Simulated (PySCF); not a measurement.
# GeCl2 (SMILES Cl[Ge]Cl) at PBE0/aug-cc-pVDZ

What is the energy change on altering one bond length of GeCl2 at PBE0/aug-cc-pVDZ? Input form: a Python script.

The results are computed with PySCF 2.14.0.

2 further runs of the same task are left out: 2 set aside as unsound or not needed.

**What is known from experiment.**

The values below come from reference works and concern the single bent molecule, in the gas except where a matrix is named.

Gas electron diffraction gives a Ge–Cl bond length of 2.183 Å and a Cl–Ge–Cl angle of 100.3° [2]. Both are thermal averages. Vibrational averaging makes the diffraction distance longer than the equilibrium distance r_e, by roughly 0.01 Å here, so it does not allow a direct test of r_e at the level of thousandths of an ångström.

For the ¹A₁ ground state in the gas, the symmetric stretch ν₁ is 391 cm⁻¹ and the bend ν₂ is 159 cm⁻¹ [3]. Raman spectra of the molecule isolated in solid N₂ at 5 K give ν₁ = 390 cm⁻¹ and ν₃ = 362 cm⁻¹ [4]. The ν₃ value thus belongs to a molecule perturbed by its host and is a looser guide to the free one.

The origin T₀₀ of the transition from ¹A₁ to the triplet ³B₁ lies at 22315.0 cm⁻¹ [3]. It connects vibrational ground levels, so its counterpart is an adiabatic singlet–triplet separation with zero-point energies included, not a vertical excitation.

The enthalpy of formation of the gas from the elements at 298 K is −171 ± 5 kJ/mol [1], which allows a check on energies only to within that margin.

Sources

[1] a printed reference work, on enthalpies of formation of free radicals
[2] a printed reference work, on gas-phase molecular structures, bond lengths and angles
[3] a printed reference work, on spectroscopy of triatomic heavy carbene analogs
[4] a printed reference work, on Raman vibrational frequencies of matrix-isolated small molecules

The runs below aren't set against these values.

### 1 Starting point

GeCl2: 3 atoms, total charge 0, spin state singlet. SMILES: `Cl[Ge]Cl`. Geometry: relaxed at PBE0-D4/def2-TZVP.

Bond lengths: Cl1–Ge2 2.182 Å, Ge2–Cl3 2.182 Å. Angles: Cl1–Ge2–Cl3 100.0°.

### 2 A single-point energy at PBE0/aug-cc-pVDZ

Contents of start.xyz:

```xyz
3
Cl2Ge
Cl    -0.065420    -1.681680     0.422740
Ge    -0.421210     0.067170    -0.832020
Cl     0.486630     1.614500     0.409270
```

Contents of input.py:

```python
from pyscf import gto, dft

mol = gto.Mole()
mol.atom = 'start.xyz'
mol.spin = 0
mol.verbose = 4
mol.max_memory = 1860
mol.basis = 'aug-cc-pvdz'
mol.charge = 0
mol.build()

mf = dft.RKS(mol, xc='pbe0')
mf.grids.level = 5
mf.conv_tol = 1e-10
mf.kernel()
if not mf.converged:
    mf = mf.newton().run(mf.mo_coeff, mf.mo_occ)

energy = mf.e_tot
print('Final energy', energy)
```

The run is started by

```sh
$ OMP_NUM_THREADS=1 python input.py
```

The log of the run:

```text
PySCF version 2.14.0

[INPUT] num. atoms = 3
[INPUT] num. electrons = 66
[INPUT] charge = 0
[INPUT] spin (= nelec alpha-beta = 2S) = 0
[INPUT] symmetry False subgroup None
[INPUT] Mole.unit = angstrom
[INPUT] Symbol           X                Y                Z      unit          X                Y                Z       unit  Magmom
[INPUT]  1 Cl    -0.065420000000  -1.681680000000   0.422740000000 AA   -0.123625883069  -3.177914629159   0.798862821899 Bohr   0.0
[INPUT]  2 Ge    -0.421210000000   0.067170000000  -0.832020000000 AA   -0.795971540928   0.126932903787  -1.572289930161 Bohr   0.0
[INPUT]  3 Cl     0.486630000000   1.614500000000   0.409270000000 AA    0.919597423997   3.050962828110   0.773408211001 Bohr   0.0

nuclear repulsion = 309.669448023499
number of shells = 25
number of NR pGTOs = 186
number of NR cGTOs = 90
basis = aug-cc-pvdz
ecp = {}

******** <class 'pyscf.dft.rks.RKS'> ********
method = RKS
initial guess = minao
damping factor = 0
level_shift factor = 0
DIIS = <class 'pyscf.scf.diis.CDIIS'>
diis_start_cycle = 1
diis_space = 8
diis_damp = 0
SCF conv_tol = 1e-10
SCF conv_tol_grad = None
SCF max_cycles = 50
direct_scf = True
direct_scf_tol = 1e-13
XC library pyscf.dft.libxc version 7.0.0
    S. Lehtola, C. Steigemann, M. J.T. Oliveira, and M. A.L. Marques.,  SoftwareX 7, 1–5 (2018)
XC functionals = pbe0
radial grids:
    Treutler-Ahlrichs [JCP 102, 346 (1995); DOI:10.1063/1.469408] (M4) radial grids

becke partition: Becke, JCP 88, 2547 (1988); DOI:10.1063/1.454033
pruning grids: <function nwchem_prune>
grids dens level: 5
symmetrized grids: False
atomic radii adjust function: <function treutler_atomic_radii_adjust>
small_rho_cutoff = 0
Set gradient conv threshold to 1e-05
Initial guess from minao.
tot grids = 130832
init E= -2996.40297773742
  HOMO = -0.280368680153718  LUMO = -0.109334076617436  gap/eV = 4.65409
cycle= 1 E= -2996.85070894646  delta_E= -0.448  |g|= 0.417  |ddm|= 1.47
  HOMO = -0.276782399438703  LUMO = -0.155321728787182  gap/eV = 3.30511
cycle= 2 E= -2996.74900982234  delta_E= 0.102  |g|= 0.706  |ddm|= 1.17
  HOMO = -0.300260498766496  LUMO = -0.117104928874719  gap/eV = 4.98392
cycle= 3 E= -2996.91229996487  delta_E= -0.163  |g|= 0.0195  |ddm|= 0.675
  HOMO = -0.301974465846523  LUMO = -0.117366497396333  gap/eV = 5.02344
cycle= 4 E= -2996.91238510759  delta_E= -8.51e-05  |g|= 0.00918  |ddm|= 0.0321
  HOMO = -0.301331074856791  LUMO = -0.11630722743514  gap/eV = 5.03476
cycle= 5 E= -2996.91241267482  delta_E= -2.76e-05  |g|= 0.00133  |ddm|= 0.00853
  HOMO = -0.30138069761805  LUMO = -0.11632305312123  gap/eV = 5.03568
cycle= 6 E= -2996.91241322194  delta_E= -5.47e-07  |g|= 0.00024  |ddm|= 0.00147
  HOMO = -0.301337025630874  LUMO = -0.116294549756454  gap/eV = 5.03526
cycle= 7 E= -2996.91241324384  delta_E= -2.19e-08  |g|= 7.23e-05  |ddm|= 0.000488
  HOMO = -0.30135212333769  LUMO = -0.116312186537411  gap/eV = 5.03519
cycle= 8 E= -2996.91241324586  delta_E= -2.02e-09  |g|= 1.63e-05  |ddm|= 0.000123
  HOMO = -0.301351683641258  LUMO = -0.116312256672458  gap/eV = 5.03518
cycle= 9 E= -2996.91241324595  delta_E= -8.73e-11  |g|= 4.6e-06  |ddm|= 2.13e-05
  HOMO = -0.301351397248189  LUMO = -0.116312231931076  gap/eV = 5.03517
Extra cycle  E= -2996.91241324594  delta_E= 2.73e-12  |g|= 5.28e-06  |ddm|= 1.03e-05
converged SCF energy = -2996.91241324594
Final energy -2996.912413245943
```

Wall time 22 s (1 thread of AMD EPYC (Zen 3), shared host); peak memory 0.46 GiB.

### 3 The distorted shape at the same level

Contents of input.xyz:

```xyz
3

Cl     0.219208    -3.080741     1.426534
Ge    -0.421210     0.067170    -0.832020
Cl     0.486630     1.614500     0.409270
```

Contents of input.py:

```python
from pyscf import gto, dft

molecule = gto.M(
    atom='input.xyz',
    basis='aug-cc-pvdz',
    max_memory=1860,
    spin=0,
    verbose=4,
)

calc0 = dft.RKS(molecule, xc='pbe0')
calc0.conv_tol = 1e-10
calc0.grids.level = 5
calc0.kernel()
if not calc0.converged:
    calc0 = calc0.newton().run(calc0.mo_coeff, calc0.mo_occ)

etot = calc0.e_tot
print('Final energy', etot)
```

The run is started by

```sh
$ OMP_NUM_THREADS=1 python input.py
```

The log of the run:

```text
PySCF version 2.14.0

[INPUT] num. atoms = 3
[INPUT] num. electrons = 66
[INPUT] charge = 0
[INPUT] spin (= nelec alpha-beta = 2S) = 0
[INPUT] symmetry False subgroup None
[INPUT] Mole.unit = angstrom
[INPUT] Symbol           X                Y                Z      unit          X                Y                Z       unit  Magmom
[INPUT]  1 Cl     0.219208000000  -3.080741000000   1.426534000000 AA    0.414243084314  -5.821756750719   2.695758567380 Bohr   0.0
[INPUT]  2 Ge    -0.421210000000   0.067170000000  -0.832020000000 AA   -0.795971540928   0.126932903787  -1.572289930161 Bohr   0.0
[INPUT]  3 Cl     0.486630000000   1.614500000000   0.409270000000 AA    0.919597423997   3.050962828110   0.773408211001 Bohr   0.0

nuclear repulsion = 237.048898670569
number of shells = 25
number of NR pGTOs = 186
number of NR cGTOs = 90
basis = aug-cc-pvdz
ecp = {}

******** <class 'pyscf.dft.rks.RKS'> ********
method = RKS
initial guess = minao
damping factor = 0
level_shift factor = 0
DIIS = <class 'pyscf.scf.diis.CDIIS'>
diis_start_cycle = 1
diis_space = 8
diis_damp = 0
SCF conv_tol = 1e-10
SCF conv_tol_grad = None
SCF max_cycles = 50
direct_scf = True
direct_scf_tol = 1e-13
XC library pyscf.dft.libxc version 7.0.0
    S. Lehtola, C. Steigemann, M. J.T. Oliveira, and M. A.L. Marques.,  SoftwareX 7, 1–5 (2018)
XC functionals = pbe0
radial grids:
    Treutler-Ahlrichs [JCP 102, 346 (1995); DOI:10.1063/1.469408] (M4) radial grids

becke partition: Becke, JCP 88, 2547 (1988); DOI:10.1063/1.454033
pruning grids: <function nwchem_prune>
grids dens level: 5
symmetrized grids: False
atomic radii adjust function: <function treutler_atomic_radii_adjust>
small_rho_cutoff = 0
Set gradient conv threshold to 1e-05
[... 1 set-up line as earlier in the session ...]
tot grids = 130832
init E= -2996.09352930936
  HOMO = -0.330680721028933  LUMO = -0.112956990088898  gap/eV = 5.92456
cycle= 1 E= -2996.63031031785  delta_E= -0.537  |g|= 0.564  |ddm|= 1.15
  HOMO = -0.152402537068233  LUMO = -0.0793133884095947  gap/eV = 1.98886
cycle= 2 E= -2988.6191653213  delta_E= 8.01  |g|= 2.24  |ddm|= 4.01
  HOMO = -0.305502737921792  LUMO = -0.149774153464996  gap/eV = 4.23759
cycle= 3 E= -2996.66448791046  delta_E= -8.05  |g|= 0.523  |ddm|= 4.02
  HOMO = -0.230958851564682  LUMO = -0.170017260593364  gap/eV = 1.65831
cycle= 4 E= -2996.76940757379  delta_E= -0.105  |g|= 0.17  |ddm|= 0.637
  HOMO = -0.20927996846024  LUMO = -0.204275369882607  gap/eV = 0.13618
cycle= 5 E= -2996.18171825837  delta_E= 0.588  |g|= 1.24  |ddm|= 1.48
  HOMO = -0.214671105397697  LUMO = -0.203672646962694  gap/eV = 0.29928
cycle= 6 E= -2996.56634109477  delta_E= -0.385  |g|= 0.735  |ddm|= 0.469
  HOMO = -0.229542001779078  LUMO = -0.193734638135818  gap/eV = 0.97437
cycle= 7 E= -2996.78244769617  delta_E= -0.216  |g|= 0.142  |ddm|= 0.64
  HOMO = -0.237837941506764  LUMO = -0.187837797058106  gap/eV = 1.36057
cycle= 8 E= -2996.79262344114  delta_E= -0.0102  |g|= 0.042  |ddm|= 0.164
  HOMO = -0.241279425468645  LUMO = -0.184278618209656  gap/eV = 1.55107
cycle= 9 E= -2996.79361845105  delta_E= -0.000995  |g|= 0.00765  |ddm|= 0.0646
  HOMO = -0.242140675399821  LUMO = -0.184065525617807  gap/eV = 1.58031
cycle= 10 E= -2996.7936489787  delta_E= -3.05e-05  |g|= 0.00177  |ddm|= 0.00909
  HOMO = -0.242283459813577  LUMO = -0.183972614541859  gap/eV = 1.58672
cycle= 11 E= -2996.79365110007  delta_E= -2.12e-06  |g|= 0.000354  |ddm|= 0.00276
  HOMO = -0.242277368320655  LUMO = -0.183977346834902  gap/eV = 1.58642
cycle= 12 E= -2996.79365139443  delta_E= -2.94e-07  |g|= 0.000309  |ddm|= 0.0021
  HOMO = -0.242298356932006  LUMO = -0.183982061124689  gap/eV = 1.58687
cycle= 13 E= -2996.79365156679  delta_E= -1.72e-07  |g|= 0.000132  |ddm|= 0.00191
  HOMO = -0.242311505151408  LUMO = -0.183982373314365  gap/eV = 1.58722
cycle= 14 E= -2996.79365159798  delta_E= -3.12e-08  |g|= 3.61e-05  |ddm|= 0.000909
  HOMO = -0.242313538461366  LUMO = -0.183982116210183  gap/eV = 1.58728
cycle= 15 E= -2996.79365160004  delta_E= -2.06e-09  |g|= 4.96e-06  |ddm|= 0.000329
  HOMO = -0.242314133034997  LUMO = -0.183981584576315  gap/eV = 1.58731
cycle= 16 E= -2996.79365160007  delta_E= -3.05e-11  |g|= 3.82e-06  |ddm|= 2.44e-05
  HOMO = -0.242311889215838  LUMO = -0.183982807071844  gap/eV = 1.58722
Extra cycle  E= -2996.79365159994  delta_E= 1.29e-10  |g|= 1.58e-05  |ddm|= 2.85e-05
converged SCF energy = -2996.79365159994
Final energy -2996.7936515999413
```

Wall time 31 s (1 thread of AMD EPYC (Zen 3), shared host); peak memory 0.46 GiB.

### 4 Summary of results

At PBE0/aug-cc-pVDZ:

| quantity | value |
| --- | --- |
| first shape: total energy | -2996.91241 Eh |
| first shape: dipole moment | 2.00 D |
| first shape: HOMO energy | -8.20 eV |
| first shape: LUMO energy | -3.17 eV |
| first shape: HOMO–LUMO gap | 5.04 eV |
| distorted shape: total energy | -2996.79365 Eh |
| distorted shape: dipole moment | 10.10 D |
| distorted shape: HOMO energy | -6.59 eV |
| distorted shape: LUMO energy | -5.01 eV |
| distorted shape: HOMO–LUMO gap | 1.59 eV |
| energy change with the Cl1–Ge2 bond stretched from 2.182 to 3.927 Å | 3.232 eV |

One bond (distorted shape) is far stretched, which a spin-restricted single reference describes badly; a broken-symmetry solution may lie lower. With the Cl1–Ge2 bond stretched from 2.182 to 3.927 Å the energy rises by 3.23 eV (75 kcal/mol). The first shape isn't relaxed at this level, so the change isn't measured from a minimum. A restricted reference can't describe the breaking bond well at this length.
